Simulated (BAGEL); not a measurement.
**CHF3 (trifluoromethane), step by step**

Wanted: a single-point energy (HF/cc-pVDZ), then the energy (NEVPT2(2,2)/cc-pVDZ), then a single-point energy (CASPT2(2,2)/cc-pVDZ) of CHF3 (trifluoromethane). 

Program for the calculation: BAGEL 1.2.2.

1 further run of the same task is left out (set aside as unsound or not needed).

**Experimental background.**

Trifluoromethane (CHF₃), free molecule: measured properties

The values refer to the CHF₃ molecule in the gas, except for one set of distances and angles taken in the dense fluid. The rotational constant perpendicular to the symmetry axis is 10348.74 MHz, from a compilation of rotational spectroscopy [11]. Reference works give the electric dipole moment as 1.651 D [10], 1.65 D [9] and 5.51 × 10⁻³⁰ C m [8], which are the same value within rounding.

For the geometry, an earlier gas-phase electron diffraction experiment, quoted in a later paper, gave C–F = 1.3284 ± 0.0031 Å, H–C = 1.091 ± 0.014 Å and an F–C–F angle of 108.58 ± 0.44° [6]. A compiled value of that angle is 108.6° [7].

The later paper itself combined neutron and hard X-ray diffraction on the fluid around its critical point, at tens of bar and between about 25 and 60 °C. It found C–F = 1.327 Å and H–C = 1.088 Å, with nonbonded distances of 2.153 Å for F···F and 1.995 Å for H···F [6]. Both bond lengths agree with the electron diffraction results within the uncertainties of the latter. The angles in the fluid, F–C–F = 108.4° and H–C–F = 111.0°, were not refined directly but derived from the maxima of the distance distributions [6]. The H–C–F angle is about half a degree wider than exact threefold symmetry would allow with that F–C–F angle, so the two are better not imposed together on a rigid model.

The compiled first ionisation energy is 13.86 eV [1]. X-ray photoelectron spectroscopy of the free molecule gives core-level binding energies of 299.1 ± 0.2 eV for C 1s, from work of 1970, and 694.1 ± 0.2 eV for F 1s [5]. The mean static polarisability, obtained from the dielectric constant, is 3.97 × 10⁻⁴⁰ C² m² J⁻¹ [8]; it includes the vibrational (atomic) contribution and is therefore larger than a purely electronic polarisability.

Two compiled standard enthalpies of formation of the gas, −697.51 kJ/mol [2] and −695.4 kJ/mol [4], differ by 2.1 kJ/mol. The CF₃ deformation ν₃ is listed at 697 cm⁻¹ [12], an old value but close to the modern one of roughly 700 cm⁻¹.

The remaining values are doubtful. An older compiled heat of formation, −164.5 kcal/mol [3], is some 7 to 9 kJ/mol less negative than the two above. The atomisation enthalpy from the same work, 444.6 kcal/mol [3], is tied to that heat of formation and is therefore likely to be about 2 kcal/mol too small. Zero-point energy, roughly 16 kcal/mol in this molecule, also lowers the atomisation enthalpy relative to a static electronic calculation. The C–F stretching mode ν₂ is listed at 1117 cm⁻¹ [12], an old value well below the modern one of roughly 1140 cm⁻¹, and is a poor reference for a computed frequency.

Sources

[1] a printed reference work, on gas-phase proton affinities and ionisation energies
[2] a printed reference work, on standard thermodynamic data of inorganic and organic substances
[3] a printed reference work, on atomization energies and formation heats of organic molecules
[4] a printed reference work, on standard thermodynamic properties of carbon compounds
[5] a printed reference work, on core-level binding energies of small gas molecules
[6] "The structure of fluid trifluoromethane and methylfluoride" (2000, arXiv:cond-mat/0006157)
[7] a printed reference work, on bond angles and electron pair repulsion in molecules
[8] a printed reference work, on molecular polarisabilities and hyperpolarisabilities of small molecules
[9] a printed reference work, on gas-phase electric dipole moments of small molecules
[10] a printed reference work, on electric dipole moments of small molecules
[11] a printed reference work, on rotational energy levels of symmetric rotor molecules
[12] a printed reference work, on photoelectron spectra of fluoromethanes and halogenated ethane

The runs below aren't set against these values.

## Step 1: Starting point

CHF3 has 5 atoms, charge 0, and is taken as a singlet. As SMILES, `FC(F)F`. The shape is that of a PBE0-D4/def2-TZVP optimisation.

Bond lengths: F1–C2 1.331 Å, C2–F3 1.331 Å, C2–F4 1.331 Å, C2–H5 1.093 Å. Angles: F1–C2–F3 108.5°, F1–C2–F4 108.5°, F3–C2–F4 108.5°, F1–C2–H5 110.4°, F3–C2–H5 110.4°, F4–C2–H5 110.4°.

## Step 2: The energy at HF/cc-pVDZ (density fitting with svp-jkfit) (run 1)

job.json reads:

```json
{ "bagel" : [

{
  "title" : "molecule",
  "basis" : "cc-pvdz.json",
  "df_basis" : "svp-jkfit",
  "angstrom" : true,
  "geometry" : [
    { "atom" : "F", "xyz" : [      -0.668663,      -0.329737,       1.079186 ] },
    { "atom" : "C", "xyz" : [       0.019487,       0.056323,       0.006816 ] },
    { "atom" : "F", "xyz" : [       1.047337,      -0.773807,      -0.157474 ] },
    { "atom" : "F", "xyz" : [      -0.772583,      -0.035127,      -1.059424 ] },
    { "atom" : "H", "xyz" : [       0.374370,       1.082210,       0.130870 ] }
  ]
},

{
  "title" : "hf"
},

{
  "title" : "print",
  "file" : "orbitals.molden",
  "orbitals" : true
}

]}
```

The basis set cc-pVDZ is read from a file made from the Basis Set Exchange's data (not shown).

Started as:

```console
$ BAGEL_NUM_THREADS=1 BAGEL job.json > job.out
```

What it wrote:

```text
* using 1 threads per process

  ===============================================================
  ===============================================================

  *** Geometry ***

  { "atom" : "F", "xyz" : [     -1.263590,     -0.623113,      2.039366 ] },
  { "atom" : "C", "xyz" : [      0.036825,      0.106435,      0.012880 ] },
  { "atom" : "F", "xyz" : [      1.979180,     -1.462283,     -0.297583 ] },
  { "atom" : "F", "xyz" : [     -1.459970,     -0.066380,     -2.002021 ] },
  { "atom" : "H", "xyz" : [      0.707457,      2.045081,      0.247308 ] },

  Number of auxiliary basis functions:      324

  Since a DF basis is specified, we compute 2- and 3-index integrals:
    o Being stored without compression. Storage requirement is 0.010 GB

  Number of basis functions:       61
  Number of electrons      :       34

    * METHOD: MOLECULE                             0.05

  *** RHF ***

  === Nuclear Repulsion ===
   133.9527190805

      * DIIS with orbital gradients will be used.

  === RHF iteration (cc-pvdz.json) ===
      0       -336.57431149          0.02207800           0.01
      1       -336.71682738          0.01497251           0.01
      2       -336.78823671          0.00129776           0.01
      3       -336.78940768          0.00021781           0.01
      4       -336.78944081          0.00006565           0.01
      5       -336.78944430          0.00001666           0.01
      6       -336.78944452          0.00000329           0.01
      7       -336.78944453          0.00000092           0.01
      8       -336.78944453          0.00000023           0.01
      9       -336.78944453          0.00000004           0.01
     10       -336.78944453          0.00000001           0.01
    * SCF iteration converged.

    * Permanent dipole moment:
           (   -0.235555,    -0.680894,    -0.082370) a.u.

    * METHOD: HF                                   0.13

    * METHOD: PRINT                                0.01

  ===============================================================
```

It took 0.34 s on 1 thread of AMD EPYC 9R45 (Zen 5), shared host; peak memory 0.15 GiB.

## Step 3: The energy at NEVPT2(2,2)/cc-pVDZ (density fitting with svp-jkfit) (run 2)

calc.json reads:

```json
{ "bagel": [

{
  "title": "molecule",
  "basis": "cc-pvdz.json",
  "df_basis": "svp-jkfit",
  "angstrom": "true",
  "geometry": [
    { "atom": "F", "xyz": [   -0.668663,   -0.329737,    1.079186 ] },
    { "atom": "C", "xyz": [    0.019487,    0.056323,    0.006816 ] },
    { "atom": "F", "xyz": [    1.047337,   -0.773807,   -0.157474 ] },
    { "atom": "F", "xyz": [   -0.772583,   -0.035127,   -1.059424 ] },
    { "atom": "H", "xyz": [    0.374370,    1.082210,    0.130870 ] }
  ]
},
{
  "title": "hf"
},
{
  "title": "casscf",
  "nstate": 1,
  "nact": 2,
  "nclosed": 16,
  "active": [9, 18],
  "maxiter": 200,
  "natocc": "true"
},
{
  "title": "nevpt2",
  "nstate": 1,
  "nact": 2,
  "nclosed": 16,
  "active": [9, 18],
  "maxiter": 200,
  "natocc": "true",
  "ncore": 4
},
{
  "title": "print",
  "file": "orbitals.molden",
  "orbitals": "true"
}

]}
```

The basis set cc-pVDZ is read from a file made from the Basis Set Exchange's data (not shown).

Started as:

```console
$ BAGEL_NUM_THREADS=1 BAGEL calc.json > calc.out
```

What it wrote:

```text
* using 1 threads per process

  ===============================================================
  ===============================================================

  *** Geometry ***

  { "atom" : "F", "xyz" : [     -1.263590,     -0.623113,      2.039366 ] },
  { "atom" : "C", "xyz" : [      0.036825,      0.106435,      0.012880 ] },
  { "atom" : "F", "xyz" : [      1.979180,     -1.462283,     -0.297583 ] },
  { "atom" : "F", "xyz" : [     -1.459970,     -0.066380,     -2.002021 ] },
  { "atom" : "H", "xyz" : [      0.707457,      2.045081,      0.247308 ] },

  Number of auxiliary basis functions:      324

  Since a DF basis is specified, we compute 2- and 3-index integrals:
    o Being stored without compression. Storage requirement is 0.010 GB

  Number of basis functions:       61
  Number of electrons      :       34

    * METHOD: MOLECULE                             0.05

  *** RHF ***

  === Nuclear Repulsion ===
   133.9527190805

      * DIIS with orbital gradients will be used.

  === RHF iteration (cc-pvdz.json) ===
      0       -336.57431149          0.02207800           0.01
      1       -336.71682738          0.01497251           0.01
      2       -336.78823671          0.00129776           0.01
      3       -336.78940768          0.00021781           0.01
      4       -336.78944081          0.00006565           0.01
      5       -336.78944430          0.00001666           0.01
      6       -336.78944452          0.00000329           0.01
      7       -336.78944453          0.00000092           0.01
      8       -336.78944453          0.00000023           0.01
      9       -336.78944453          0.00000004           0.01
     10       -336.78944453          0.00000001           0.01
    * SCF iteration converged.

    * Permanent dipole moment:
           (   -0.235555,    -0.680894,    -0.082370) a.u.

    * METHOD: HF                                   0.13

  ---------------------------
      CASSCF calculation
  ---------------------------

    ==== Active orbitals : =====
         Orbital 9
         Orbital 18
    ============================

    * nstate   :      1
    * nclosed  :     16
    * nact     :      2
    * nvirt    :     43
  === CASSCF iteration (cc-pvdz.json) ===

    * Using the second-order algorithm

      0  0      -336.78962369     6.69e-05      0.00

      1  0      -336.79837460     1.19e-03      0.04

      2  0      -336.80527468     7.69e-04      0.04

      3  0      -336.80640196     1.05e-04      0.04

      4  0      -336.80641627     1.56e-05      0.04

      5  0      -336.80641644     1.83e-06      0.04

      6  0      -336.80641644     2.40e-07      0.04

      7  0      -336.80641644     4.15e-08      0.04

      8  0      -336.80641644     8.60e-09      0.04

    * Second-order optimization converged. *

     guess   0:   closed 1.                   open ..

  === FCI iteration ===

      0  0      -336.78927073     8.92e-02      0.00
      1  0      -336.80641282     9.92e-04      0.00
      2  0 *    -336.80641644     1.41e-15      0.00

     * ci vector, state   0, <S^2> = 0.0000
       2.     0.9954148924
       .2    -0.0956514086

    * METHOD: CASSCF                               0.35

    * freezing 4 orbitals

  === DF-NEVPT2 calculation ===

    * 3-index integral transformation done
    * assembly done

      NEVPT2 correlation energy:   -0.6706556103      0.05

          (+0)     -0.6223826221
          (+0)'    -0.0109606991
          (+1)     -0.0076629381
          (+1)'    -0.0000000000
          (+2)     -0.0000962605
          (-1)     -0.0200167560
          (-1)'     0.0000000000
          (-2)     -0.0095363345

      NEVPT2 total energy:       -337.4770720478

    * METHOD: NEVPT2                               0.07

    * METHOD: PRINT                                0.01

  ===============================================================
```

Run time: 0.74 s. Hardware: 1 thread of AMD EPYC 9R45 (Zen 5), shared host; peak memory 0.15 GiB.

## Step 4: The energy at CASPT2(2,2)/cc-pVDZ (density fitting with svp-jkfit) (run 3)

calc.json reads:

```json
{ "bagel": [

{
  "title": "molecule",
  "basis": "cc-pvdz.json",
  "df_basis": "svp-jkfit",
  "angstrom": "true",
  "geometry": [
    { "atom": "F", "xyz": [   -0.668663,   -0.329737,    1.079186 ] },
    { "atom": "C", "xyz": [    0.019487,    0.056323,    0.006816 ] },
    { "atom": "F", "xyz": [    1.047337,   -0.773807,   -0.157474 ] },
    { "atom": "F", "xyz": [   -0.772583,   -0.035127,   -1.059424 ] },
    { "atom": "H", "xyz": [    0.374370,    1.082210,    0.130870 ] }
  ]
},
{ "title": "hf" },
{ "title": "casscf", "nstate": 1, "nact": 2, "nclosed": 16, "active": [9, 18], "maxiter": 200, "natocc": "true" },
{ "title": "print", "file": "orbitals.molden", "orbitals": "true" },
{ "title": "smith", "method": "caspt2", "ms": "true", "xms": "true", "sssr": "true", "shift": 0.2, "shift_imag": "true", "ncore": 4 }

]}
```

The basis set cc-pVDZ is read from a file made from the Basis Set Exchange's data (not shown).

Started as:

```console
$ BAGEL_NUM_THREADS=1 BAGEL calc.json > calc.out
```

What it wrote:

```text
* using 1 threads per process

  ===============================================================
  ===============================================================

  *** Geometry ***

  { "atom" : "F", "xyz" : [     -1.263590,     -0.623113,      2.039366 ] },
  { "atom" : "C", "xyz" : [      0.036825,      0.106435,      0.012880 ] },
  { "atom" : "F", "xyz" : [      1.979180,     -1.462283,     -0.297583 ] },
  { "atom" : "F", "xyz" : [     -1.459970,     -0.066380,     -2.002021 ] },
  { "atom" : "H", "xyz" : [      0.707457,      2.045081,      0.247308 ] },

  Number of auxiliary basis functions:      324

  Since a DF basis is specified, we compute 2- and 3-index integrals:
    o Being stored without compression. Storage requirement is 0.010 GB

  Number of basis functions:       61
  Number of electrons      :       34

    * METHOD: MOLECULE                             0.05

  *** RHF ***

  === Nuclear Repulsion ===
   133.9527190805

      * DIIS with orbital gradients will be used.

  === RHF iteration (cc-pvdz.json) ===
      0       -336.57431149          0.02207800           0.01
      1       -336.71682738          0.01497251           0.01
      2       -336.78823671          0.00129776           0.01
      3       -336.78940768          0.00021781           0.01
      4       -336.78944081          0.00006565           0.01
      5       -336.78944430          0.00001666           0.01
      6       -336.78944452          0.00000329           0.01
      7       -336.78944453          0.00000092           0.01
      8       -336.78944453          0.00000023           0.01
      9       -336.78944453          0.00000004           0.01
     10       -336.78944453          0.00000001           0.01
    * SCF iteration converged.

    * Permanent dipole moment:
           (   -0.235555,    -0.680894,    -0.082370) a.u.

    * METHOD: HF                                   0.13

  ---------------------------
      CASSCF calculation
  ---------------------------

    ==== Active orbitals : =====
         Orbital 9
         Orbital 18
    ============================

    * nstate   :      1
    * nclosed  :     16
    * nact     :      2
    * nvirt    :     43
  === CASSCF iteration (cc-pvdz.json) ===

    * Using the second-order algorithm

      0  0      -336.78962369     6.69e-05      0.00

      1  0      -336.79837460     1.19e-03      0.04

      2  0      -336.80527468     7.69e-04      0.04

      3  0      -336.80640196     1.05e-04      0.04

      4  0      -336.80641627     1.56e-05      0.04

      5  0      -336.80641644     1.83e-06      0.04

      6  0      -336.80641644     2.40e-07      0.04

      7  0      -336.80641644     4.15e-08      0.04

      8  0      -336.80641644     8.60e-09      0.04

    * Second-order optimization converged. *

     guess   0:   closed 1.                   open ..

  === FCI iteration ===

      0  0      -336.78927073     8.92e-02      0.00
      1  0      -336.80641282     9.92e-04      0.00
      2  0 *    -336.80641644     1.41e-15      0.00

     * ci vector, state   0, <S^2> = 0.0000
       2.     0.9954148924
       .2    -0.0956514086

    * METHOD: CASSCF                               0.35

    * METHOD: PRINT                                0.01

  === SMITH program ===

    * freezing 4 orbitals

    * Approximate memory requirement for SMITH calulation per MPI process:
      o Storage requirement for T-amplitude, lambda, and residual is 0.01 GB
      o Storage requirement for MO integrals is 0.00 GB
    * Calculating and saving rdm4f

    * Zeroth order energy : state  0       -1.4389625483

    * CASPT2 iteration is performed using orthogonal basis

      -------------------------------------------  CASPT2 iteration  ---------------------------------------------------
       #      aibj      arbs      arbi      airj      risj      airs      arst      rist         Etot      error   time
      ------------------------------------------------------------------------------------------------------------------

       0  -0.62280  -0.01156  -0.02099  -0.00826  -0.00013  -0.00954  -0.00000  -0.00000   -0.6732798  0.0017737   0.03
       1  -0.62304  -0.01166  -0.02105  -0.00843  -0.00014  -0.00975  -0.00000  -0.00000   -0.6740758  0.0002562   0.02
       2  -0.62306  -0.01166  -0.02105  -0.00843  -0.00014  -0.00974  -0.00000  -0.00000   -0.6740947  0.0000457   0.02
       3  -0.62306  -0.01166  -0.02105  -0.00843  -0.00014  -0.00975  -0.00000  -0.00000   -0.6740952  0.0000111   0.02
       4  -0.62306  -0.01166  -0.02105  -0.00843  -0.00014  -0.00975  -0.00000  -0.00000   -0.6740953  0.0000028   0.02
       5  -0.62306  -0.01166  -0.02105  -0.00843  -0.00014  -0.00975  -0.00000  -0.00000   -0.6740953  0.0000005   0.02

      ------------------------------------------------------------------------------------------------------------------

    * CASPT2 energy : state  0     -337.4819219532
        w/o shift correction       -337.4805117147
        reference weight              0.8752670095

    * METHOD: SMITH                                0.19

  ===============================================================
```

Run time: 0.88 s. Hardware: 1 thread of AMD EPYC 9R45 (Zen 5), shared host; peak memory 0.15 GiB.

## Step 5: Results

| quantity | value |
| --- | --- |
| run 1, HF/cc-pVDZ: total energy | -336.78944 Eh |
| run 1, HF/cc-pVDZ: dipole moment | 1.84 D |
| run 1, HF/cc-pVDZ: HOMO energy | -16.08 eV |
| run 1, HF/cc-pVDZ: LUMO energy | 5.25 eV |
| run 1, HF/cc-pVDZ: HOMO–LUMO gap | 21.33 eV |
| run 2, NEVPT2(2,2)/cc-pVDZ: total energy | -337.47707 Eh |
| run 3, CASPT2(2,2)/cc-pVDZ: total energy | -337.48192 Eh |
